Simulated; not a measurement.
# SiC: symmetry broken, then relaxed

Aim: for SiC, break the symmetry and see whether a relaxation comes back.

The COD entry's cell or inner coordinates are ideal or old and differ from later refinements, so a difference from it is no clean test against experiment.

Computed with an electronic-structure code (DFT PBE, scalar-relativistic, plane waves, PAW, unless a step's input says otherwise).

2 further runs of the same task are left out: 1 that didn't finish, 1 set aside as unsound or not needed.

**Experimental background.**

The hexagonal space group P6₃mc covers several stackings of SiC, so each value below belongs to the polytype named.

For 6H at 292 K, polarised infrared reflectance puts the E1(TO) mode at 797.5 cm⁻¹ and the LO mode for E ⊥ c at a wavelength of 10.26 µm [2]. The TO value is a one-oscillator fit to a gray crystal, with reflectance scaled to a 97% maximum; the colour is linked to impurities that should not affect the main band [2].

For E ∥ c, A1(TO) is fitted at 787.8 cm⁻¹; its position is hard to constrain but clearly below that for E ⊥ c [2]. The corresponding A1(LO) is 966.9 cm⁻¹ with one oscillator and 968.9 cm⁻¹ with four [2]. Compiled 6H dielectric constants along c are 10.03 (static) and 6.70 (high-frequency) [3]. Their ratio, about 1.5, matches the squared LO/TO frequency ratio; this is a consistency check rather than independent support, since static constants of SiC are commonly derived from phonon frequencies by this very relation.

The four-oscillator fit adds weak features at 836.0 (broad), 883.7 and 888.5 cm⁻¹; the source suggests that impurities are connected with the strength of the folded modes [2]. A synthetic moissanite gem shows a further weak mode at 970.0 cm⁻¹ for E ⊥ c, which the source finds consistent with zone folding [2].

Hard X-ray photoemission from n-type 4H wafers, through about 10 nm of annealed SiO₂ on the Si face, gives C 1s at 282.7 eV, alike for four annealing atmospheres [6]. For the N₂-annealed sample, Si 1s lies at 1840.5 ± 0.1 eV, and Si 2s at 151.8 and 151.9 ± 0.1 eV with 6 and 4 keV photons [6]. These energies depend on the Fermi level, so splittings compare better with theory than absolute positions.

Compiled 6H bond lengths are 1.886 Å (three bonds) and 1.894 Å (along the stacking axis) [7]. Compiled cyclotron-resonance masses for 6H are 0.66 ± 0.02 (perpendicular) and 1.85 ± 0.03 m₀ (parallel) for holes, and 0.48 ± 0.02 m₀ for electrons (perpendicular) [8].

The compiled 6H indirect gap, 3.02 eV, is labelled room temperature [4] but matches the known low-temperature excitonic gap. Zero-point motion and exciton binding both place such an edge below a static quasiparticle gap.

Raman lines of a natural 6H grain from siliceous breccia include A1(LO) at 963.0 ± 0.3 cm⁻¹, below both infrared results, and E2(TO) at 762.0 and 783.0 ± 0.3 cm⁻¹ [1]. The E2 lines are unusual, lying some 5 cm⁻¹ below their customary positions.

Several compiled values are doubtful. The 4H c axis of 10.053 Å [3] is roughly 0.3% short. The 6H expansion along a, 4.3 × 10⁻⁶ /K [5], is too high for room temperature, where about 3 × 10⁻⁶ /K is usual. The 4H exciton binding energy of 35 meV [9] compares with a usual 20 meV. The 6H "optical phonon energy" of 0.104 eV [10] falls between the zone-centre TO and LO energies and represents neither.

Sources

[1] "Insight into the structural, elastic and electronic properties of a new orthorhombic 6O-SiC polytype" (2020, doi:10.1038/s41598-020-64415-4)
[2] "Optical properties of silicon carbide for astrophysical applications I. New laboratory infrared reflectance spectra and optical constants" (2008, arXiv:0803.1210)
[3] a printed reference work, on basic parameters of silicon carbide polytypes
[4] a printed reference work, on semiconductor band gaps, excitons and lattice parameters
[5] a printed reference work, on material properties of III-nitride semiconductors and SiC
[6] "Effects of nitridation on SiC/SiO$_2$ structures studied by hard X-ray photoelectron spectroscopy" (2019, arXiv:1912.06592)
[7] a printed reference work, on structural, mechanical and thermal properties of silicon carbide polytypes
[8] a printed reference work, on effective masses and transport in group IV semiconductors
[9] a printed reference work, on zinc oxide ultraviolet photodetectors and wide-gap semiconductors
[10] a printed reference work, on MESFET devices and semiconductor material properties

This is context; the session makes no direct comparison.

## (1) The starting structure

It takes space group P6_3mc (No. 186, hexagonal). Conventional cell: a = 3.095 Å, b = 3.095 Å, c = 15.186 Å, α = 90.00°, β = 90.00°, γ = 120.00°. Around Si (site symmetry 3m) lie 4 C at 1.90 Å. Si (site symmetry 3m) has 4 C at 1.89 to 1.90 Å as nearest neighbours. Around C (site symmetry 3m) lie 4 Si at 1.89 to 1.90 Å. C (site symmetry 3m) is surrounded by 4 Si at 1.90 Å.

Structure file:

```cif
data_structure
_symmetry_space_group_name_H-M 'P 1'
_symmetry_Int_Tables_number 1
_cell_length_a 3.0950
_cell_length_b 3.0950
_cell_length_c 15.1864
_cell_angle_alpha 90.000
_cell_angle_beta 90.000
_cell_angle_gamma 120.000
_cell_volume 125.98
loop_
_atom_site_label
_atom_site_type_symbol
_atom_site_fract_x
_atom_site_fract_y
_atom_site_fract_z
_atom_site_occupancy
Si1 Si 0.00000 0.00000 0.12504 1
Si2 Si 0.00000 0.00000 0.62504 1
Si3 Si 0.33333 0.66667 0.29182 1
Si4 Si 0.66667 0.33333 0.79182 1
Si5 Si 0.33333 0.66667 0.95831 1
Si6 Si 0.66667 0.33333 0.45831 1
C1 C 0.00000 0.00000 0.99969 1
C2 C 0.00000 0.00000 0.49969 1
C3 C 0.33333 0.66667 0.16683 1
C4 C 0.66667 0.33333 0.66683 1
C5 C 0.33333 0.66667 0.83332 1
C6 C 0.66667 0.33333 0.33332 1
```

This cell was relaxed beforehand with the same method: volume 10.50 Å³/atom, gap on the mesh 2.03 eV.

## (2) Zero of the scan

Input file input.yaml:

```yaml
crystal:
  lattice:
    - [3.0949980759, 0.0, 0.0]
    - [-1.547499038, 2.6803469584, 0.0]
    - [0.0, 0.0, 15.1864399988]
  atoms:
    - { symbol: Si, position: [0.0, 0.0, 0.1250399222] }
    - { symbol: Si, position: [0.0, 0.0, 0.6250399222] }
    - { symbol: Si, position: [0.3333333333, 0.6666666667, 0.2918177991] }
    - { symbol: Si, position: [0.6666666667, 0.3333333333, 0.7918177991] }
    - { symbol: Si, position: [0.3333333333, 0.6666666667, 0.9583095063] }
    - { symbol: Si, position: [0.6666666667, 0.3333333333, 0.4583095063] }
    - { symbol: C, position: [0.0, 0.0, 0.9996876838] }
    - { symbol: C, position: [0.0, 0.0, 0.4996876838] }
    - { symbol: C, position: [0.3333333333, 0.6666666667, 0.1668296832] }
    - { symbol: C, position: [0.6666666667, 0.3333333333, 0.6668296832] }
    - { symbol: C, position: [0.3333333333, 0.6666666667, 0.8333154055] }
    - { symbol: C, position: [0.6666666667, 0.3333333333, 0.3333154055] }
basis:
  ecutwfc: 420
kpoints:
  mp_grid: { grid: [12, 12, 2] }
hamiltonian:
  xc: pbe
scf:
  occupations: { method: gaussian, width: 0.05 }
output:
  forces: true
  stress: true
  eigenvalues: true
  write_density: true
  write_potential: true
  elf: true
  volumetric_format: npy
```

Command:

```sh
> dft run input.yaml --threads 2 --pin off --max-ram 5120MiB --backend cpu --events-out ev --progress --plain --runs-dir out
```

Log:

```text
Warning: RAYON_NUM_THREADS=2 ignored (pool sized by the plan → 2); use --threads N
Engine: dft, x86_64-unknown-linux-gnu
Pseudopotentials: kind: paw
Pseudopotential: Si, paw, valence charge 4, recommended cutoff 420 eV (normal), Si.paw
Pseudopotential: C, paw, valence charge 4, recommended cutoff 420 eV (normal), C.paw
Functional definition: PBE
  parameter kappa = 0.804
  parameter beta = 0.06672455060314922
  exchange = pbe_x(kappa = kappa, mu = beta*pi^2/3)
  correlation = pbe_c(beta = beta)
Crystal: 12 atoms, lattice volume = 125.982 Å³
Basis set: ecut = 420 eV, 2451 PW (Γ), exchange–correlation on 48×48×216 points (8 copies of the dense FFT grid, shifted against one another)
Bands: 36, of which v1, the nominal top of the filled ones, is band 24 counted from 1 (23 counted from 0)
Symmetry: 12 space group operations
Space group: P63mc (ITA 186), of the structure as read, at distance tolerance 5.0e-5 Å
k-points: 38 of 288
Non-local potential: Si, projectors of the file, l = 0: 2, l = 1: 2, l = 2: 2
Non-local potential: C, projectors of the file, l = 0: 2, l = 1: 2, l = 2: 1
PAW form: soft (Blöchl's): semilocal exchange-correlation on the pseudo side does not see the compensation charge
PAW one-centre angular grid: Si, 110 points (default); XC on 64 Gauss nodes
PAW one-centre angular grid: C, 110 points (default); XC on 64 Gauss nodes
Initial density: superposition of atomic densities (neutral atoms: chi_scale 0, normalization atom), corrected by the library's trained network
Initial wavefunctions: pseudopotential atomic-orbital guess
Functional: x = pbe(κ = 0.804, μ = 0.2195149727645171), c = pbe(β = 0.06672455060314922)
SCF iter   1: F=—  HF=-5322.969845 eV  |F-HF|=—  |Δ(HF+E_count)|=         —  Δρ=2.75e-3  dr2=1.02e-2  ethr=1.77e-3  ⟨swp⟩=6.6  Hψ=7110  notcnv=0  defer=36
preconditioner: auto → none  [insulator: Δε(μ)=2.003 eV  Ē_g=11.834 eV  σ=0.050 eV  W_gap=1.00  n_scr=10 (ndim 8)  ℏωp=22.9 eV  f_vac=0.000  D(μ)=0.00/eV (n_scr^D=0)  ε∞_Penn≈4.8]
SCF iter   2: F=—  HF=-5322.969321 eV  |F-HF|=—  |Δ(HF+E_count)|=   5.25e-4  Δρ=7.25e-4  dr2=3.12e-4  ethr=2.13e-5  ⟨swp⟩=2.2  Hψ=2474  notcnv=0  defer=101
SCF iter   3: F=—  HF=-5322.969636 eV  |F-HF|=—  |Δ(HF+E_count)|=   3.15e-4  Δρ=2.93e-4  dr2=4.45e-5  ethr=6.50e-7  ⟨swp⟩=2.5  Hψ=2086  notcnv=0  defer=101
SCF iter   4: F=—  HF=-5322.969588 eV  |F-HF|=—  |Δ(HF+E_count)|=   4.81e-5  Δρ=4.20e-5  dr2=5.49e-6  ethr=9.27e-8  ⟨swp⟩=2.0  Hψ=2001  notcnv=0  defer=101
SCF iter   5: F=—  HF=-5322.969588 eV  |F-HF|=—  |Δ(HF+E_count)|=   3.31e-8  Δρ=1.38e-5  dr2=1.64e-7  ethr=1.14e-8  ⟨swp⟩=2.1  Hψ=1761  notcnv=0  defer=101
SCF iter   6: F=-5322.969588 eV  HF=-5322.969588 eV  |F-HF|=5.49e-9  |Δ(HF+E_count)|=   2.69e-7  Δρ=2.89e-6  dr2=7.51e-9  ethr=2.08e-10  ⟨swp⟩=14.6  Hψ=9888  notcnv=0
SCF 1 converged in 6 iterations: F = -5322.969588 eV  dr2 = 7.51e-9
SCF converged after 6 iterations
Free energy (F): -5322.969588 eV
Harris-Foulkes:  -5322.969588 eV  (|F-HF|=5.49e-9)
Internal energy: -5322.969588 eV  (E = F + TS)
E sigma→0 (E₀):  -5322.969588 eV
Fermi energy:    10.356562 eV
--- Per-component energies (eV) ---
  E_band       = 165.147187
  E_kinetic    = 809.596590
  E_local      = -633.366663  (includes V_loc(G=0)·N_el)
  E_nonlocal   = 309.950248
  E_hartree    = 194.021112
  E_xc         = -631.498143
  E_vxc        = -654.243893  (∫ρ·V_xc dr)
  E_paw        = -3672.108257  (= ΣΔE_a)
  E_vpaw       = -54.831457  (= ΣTr[D̂ρ^β])
  E_aug_tail   = 0.000071  (compensation charges beyond the density's cutoff)
  E_ewald      = -1699.564546
  E_smearing   = -0.000000  (= −TS)
  E_closure    = 0.000000  (closes the sum)
  Σ components = -5322.969588   (vs F -5322.969588, Δ=0.00e0)
--- Forces (eV/Å), atoms counted from 1 ---
  atom   1  Si     0.00000000     0.00000000    -0.00005329
  atom   2  Si    -0.00000000    -0.00000000    -0.00005329
  atom   3  Si     0.00000000     0.00000000     0.00006846
  atom   4  Si    -0.00000000     0.00000000     0.00006846
  atom   5  Si    -0.00000000     0.00000000    -0.00005270
  atom   6  Si     0.00000000    -0.00000000    -0.00005270
  atom   7  C      0.00000000     0.00000000     0.00002607
  atom   8  C     -0.00000000    -0.00000000     0.00002607
  atom   9  C      0.00000000     0.00000000     0.00000566
  atom  10  C      0.00000000     0.00000000     0.00000566
  atom  11  C     -0.00000000     0.00000000     0.00000277
  atom  12  C      0.00000000    -0.00000000     0.00000277
  max |Σ_I F_I| component: 6.04e-6 eV/Å
--- Stress (GPa, compression-positive) ---
        0.001862      -0.000000       0.000000
       -0.000000       0.001862      -0.000000
       -0.000000      -0.000000       0.005915
  P = ⅓ Tr σ = 0.0032 GPa (0.032 kbar)
--- Band table (eV; the first three rows and the last of 38) ---
  k-point 0: bands = ["-6.0000", "-5.4844", "-5.4494", "-3.9744", "-3.9457", "-2.4876", "0.8368", "3.1449", "3.1831", "6.9245", "6.9512", "8.2007", "8.2007", "8.3871", "8.3871", "8.4937", "8.4937", "8.9604", "8.9604", "9.0408", "9.0408", "9.3062", "9.3414", "9.3414", "14.3878", "14.5598", "14.9616", "15.4600", "15.4704", "15.8718", "16.1802", "16.1802", "16.4106", "16.4106", "16.5993", "16.7089"]
  k-point 1: bands = ["-5.8659", "-5.8659", "-4.8185", "-4.8185", "-3.0179", "-3.0179", "1.5844", "1.5844", "5.0294", "5.0294", "8.2594", "8.2594", "8.2594", "8.2594", "8.5774", "8.5774", "8.7066", "8.7066", "8.7066", "8.7066", "9.2461", "9.2461", "9.2461", "9.2461", "14.4550", "14.4550", "15.1949", "15.1949", "15.8263", "15.8263", "16.2742", "16.2742", "16.2742", "16.2742", "16.6016", "16.6016"]
  k-point 2: bands = ["-5.8807", "-5.3669", "-5.3315", "-3.8628", "-3.8339", "-2.3872", "0.9454", "3.2214", "3.2599", "6.8715", "6.9071", "7.5220", "7.7911", "7.8914", "7.9663", "8.2064", "8.2869", "8.5158", "8.5978", "8.8670", "8.8942", "8.9300", "9.2292", "9.2929", "14.7109", "14.9041", "15.1528", "15.6185", "15.6814", "15.8614", "16.0020", "16.1707", "16.4443", "16.4627", "16.5922", "16.6254"]
  k-point 37: bands = ["-1.5265", "-1.5265", "-1.3978", "-1.3978", "-1.3574", "-1.3574", "1.9289", "1.9289", "2.0959", "2.0959", "2.4887", "2.4887", "3.6092", "3.6092", "4.1462", "4.1462", "4.5651", "4.5651", "6.3227", "6.3227", "6.7318", "6.7318", "7.1017", "7.1017", "13.0083", "13.0083", "13.6619", "13.6619", "14.7602", "14.7602", "16.6366", "16.6366", "17.8288", "17.8288", "18.4971", "18.4971"]
```

Wall time 4.9 s (2 threads of Intel Xeon 6975P-C (Granite Rapids), shared host); peak memory 0.46 GiB.

Density in a lattice plane of the grid's cell (edges 3.09 and 15.19 Å, at 0.000 of the third edge), which holds Si and C.

Values in e/Å³, 12 rows by 6 columns:
```
0.15 0.16 0.19 0.22 0.19 0.16
0.08 0.16 0.48 0.81 0.48 0.16
0.06 0.09 0.19 0.26 0.19 0.09
0.25 0.40 0.47 0.49 0.47 0.40
0.55 0.40 0.19 0.12 0.19 0.40
1.76 1.41 0.49 0.26 0.49 1.41
0.15 0.16 0.19 0.22 0.19 0.16
0.08 0.16 0.48 0.81 0.48 0.16
0.06 0.09 0.19 0.26 0.19 0.09
0.25 0.40 0.47 0.49 0.47 0.40
0.55 0.40 0.19 0.12 0.19 0.40
1.76 1.41 0.49 0.26 0.49 1.41
```
Columns run along the first of these edges and rows up along the second, over one cell in 6 and 12 even steps from the bottom left corner. Atoms in the plane (fractional): Si at (0.00, 0.13), Si at (0.00, 0.63), C at (0.00, 1.00), C at (0.00, 0.50).

ELF in the same plane.

Values, 12 rows by 6 columns:
```
0.23 0.22 0.26 0.34 0.26 0.22
0.04 0.21 0.74 0.89 0.74 0.21
0.04 0.09 0.25 0.34 0.25 0.09
0.17 0.57 0.74 0.65 0.74 0.57
0.76 0.58 0.27 0.13 0.27 0.58
0.00 0.66 0.74 0.34 0.74 0.66
0.23 0.22 0.26 0.34 0.26 0.22
0.04 0.21 0.74 0.89 0.74 0.21
0.04 0.09 0.25 0.34 0.25 0.09
0.17 0.57 0.74 0.65 0.74 0.57
0.76 0.58 0.27 0.13 0.27 0.58
0.00 0.66 0.74 0.34 0.74 0.66
```
Columns run along the first of these edges and rows up along the second, over one cell in 6 and 12 even steps from the bottom left corner. Atoms in the plane (fractional): Si at (0.00, 0.13), Si at (0.00, 0.63), C at (0.00, 1.00), C at (0.00, 0.50).

Both are smooth fields of the valence electrons: close to the nuclei they are not physical.

Outside the cores ELF peaks at 0.93 on the Si–C line, 0.9 Å from Si.

Reference values: F = -5322.9696 eV; pressure 0.00 GPa; largest force 0.000 eV/Å; gap on the mesh 2.03 eV.

## (3) A run with other settings

Edit input.yaml of step 2 so:

```diff
@@ -26,9 +26,6 @@
   occupations: { method: gaussian, width: 0.05 }
+  convergence: { dr2_threshold: 0.0001 }
 output:
   forces: true
+  eigenvalues: true
   stress: true
-  eigenvalues: true
-  write_density: true
-  write_potential: true
-  elf: true
-  volumetric_format: npy
```

Command:

```sh
> dft run input.yaml --threads 2 --pin off --max-ram 5120MiB --backend cpu --events-out ev --progress --plain --runs-dir out
```

Log (excerpt; [...] marks lines left out):

```text
Warning: scf.convergence.dr2_threshold = 1e-4 eV is looser than this run's default, which is 1e-7 eV or tighter. The error in the forces grows as the threshold's square root, so leave the key out unless less accurate forces are enough
Warning: output.stress: scf.convergence.dr2_threshold = 1e-4 eV is looser than the 1.2e-9 eV advised for a printed stress (1e-10 eV for each atom of the cell: 12). What an SCF threshold leaves in a stress goes as its square root, and in the free energy as the threshold itself, and one [...]
Warning: RAYON_NUM_THREADS=2 ignored (pool sized by the plan → 2); use --threads N
[...]
[... 1 set-up line as earlier in the session ...]
[...]
Fermi energy:    10.356562 eV
[...]
--- Forces (eV/Å), atoms counted from 1 ---
  atom   1  Si     0.00000000     0.00000000    -0.00005039
  atom   2  Si    -0.00000000    -0.00000000    -0.00005039
  atom   3  Si     0.00000000    -0.00000000     0.00006537
  atom   4  Si     0.00000000    -0.00000000     0.00006537
  atom   5  Si    -0.00000000     0.00000000    -0.00004765
  atom   6  Si     0.00000000    -0.00000000    -0.00004765
  atom   7  C      0.00000000     0.00000000     0.00001970
  atom   8  C     -0.00000000    -0.00000000     0.00001970
[...]
--- Stress (GPa, compression-positive) ---
        0.001835      -0.000000       0.000000
       -0.000000       0.001835       0.000000
       -0.000000       0.000000       0.005943
  P = ⅓ Tr σ = 0.0032 GPa (0.032 kbar)
--- Band table (eV; the first three rows and the last of 38) ---
[...]
```

Run time: 3.6 s. Hardware: 2 threads of Intel Xeon 6975P-C (Granite Rapids), shared host; peak memory 0.45 GiB.

## (4) Checking the result

This run ends as converged, with warnings (force scf threshold loose, stress scf threshold loose). Its log warns: «scf.convergence.dr2_threshold = 1e-4 eV is looser than this run's default, which is 1e-7 eV or tighter. The error in the forces grows as the threshold's square root ...»

The threshold asked is loose, but the program put off the close and ended at dr2 = 7.6e-9, so little accuracy was lost here.

The way back: delete scf.convergence.dr2_threshold (the default then holds).

```csv
run,ending,energy change,pressure (GPa),gap (eV),force (eV/Å),cycles,time
step 2,converged,0,0.0,2.03,0.00,6,4.9 s
altered,converged,0.0 meV/atom,0.0,2.03,0.00,6,3.6 s
```

Energy and cycle count are those of the reference, so the change (convergence setting) left the result and the number of cycles as they were.

## (5) Breaking the symmetry

All atoms moved at random, sigma 0.1 Å a component, cell strained at random, sigma 0.1. Displacements in the unstrained cell, with the mean shift removed:

```csv
atom,ux (Å),uy (Å),uz (Å)
Si1,-0.059,-0.026,0.099
Si2,-0.073,-0.118,-0.135
Si3,0.170,-0.142,0.073
Si4,-0.194,0.096,0.059
Si5,0.171,0.074,-0.021
Si6,0.103,0.092,-0.103
C7,0.126,0.025,-0.198
C8,0.014,0.045,0.142
C9,-0.158,-0.098,0.043
C10,-0.102,-0.187,-0.254
C11,-0.001,0.182,0.161
C12,0.003,0.058,0.135
```

Strain (xx, yy, zz, yz, xz, xy; engineering shear): (-0.0673, -0.0593, 0.0582, -0.2857, 0.2979, -0.0989).

## (6) The disturbed cell, one point

Input file input.yaml:

```yaml
crystal:
  lattice:
    - [2.8866790682, -0.1530739024, 0.4609385913]
    - [-1.5759054223, 2.597811073, -0.6133439437]
    - [2.261719099, -2.1693097799, 16.0701858929]
  atoms:
    - { symbol: Si, position: [-0.0240385613, -0.009883251, 0.1315593199] }
    - { symbol: Si, position: [-0.0453656399, -0.0438491467, 0.6161615005] }
    - { symbol: Si, position: [0.3619246562, 0.6137765029, 0.2966461256] }
    - { symbol: Si, position: [0.6218379245, 0.3690939823, 0.7957131481] }
    - { symbol: Si, position: [0.4022437751, 0.6940904784, 0.9568974202] }
    - { symbol: Si, position: [0.7171011566, 0.3677087288, 0.4514992841] }
    - { symbol: C, position: [0.045268717, 0.0091782979, 0.9866450126] }
    - { symbol: C, position: [0.0128564828, 0.0168197085, 0.5090185755] }
    - { symbol: C, position: [0.263897617, 0.6299302543, 0.1696575562] }
    - { symbol: C, position: [0.5989387867, 0.2635341146, 0.6501064302] }
    - { symbol: C, position: [0.3668641378, 0.7346015143, 0.843920195] }
    - { symbol: C, position: [0.6784709477, 0.3549988157, 0.3421754323] }
basis:
  ecutwfc: 420
kpoints:
  mp_grid: { grid: [12, 12, 2] }
hamiltonian:
  xc: pbe
scf:
  occupations: { method: gaussian, width: 0.05 }
output:
  forces: true
  stress: true
  eigenvalues: true
```

Command:

```sh
> dft run input.yaml --threads 2 --pin off --max-ram 5120MiB --backend cpu --events-out ev --progress --plain --runs-dir out
```

Log (excerpt; [...] marks lines left out):

```text
Warning: RAYON_NUM_THREADS=2 ignored (pool sized by the plan → 2); use --threads N
[...]
[... 4 set-up lines as earlier in the session ...]
[...]
Crystal: 12 atoms, lattice volume = 111.874 Å³
[...]
  atom   5  Si     0.00796481    -3.50266517     0.40585869
  atom   6  Si    -0.34044668    -3.96094259     1.02242895
  atom   7  C     -2.00762388     3.81394729     2.94439880
  atom   8  C      1.25455145     4.07811466    -1.79600360
[...]
--- Stress (GPa, compression-positive) ---
       63.770924      15.605278     -29.774445
       15.605276      60.472159      36.932490
      -29.774446      36.932494      21.216206
  P = ⅓ Tr σ = 48.4864 GPa (484.864 kbar)
--- Band table (eV; the first three rows and the last of 148) ---
[...]
```

Run time: 13 s. Hardware: 2 threads of Intel Xeon 6975P-C (Granite Rapids), shared host; peak memory 0.71 GiB.

(Continued in part 2 of 3.)
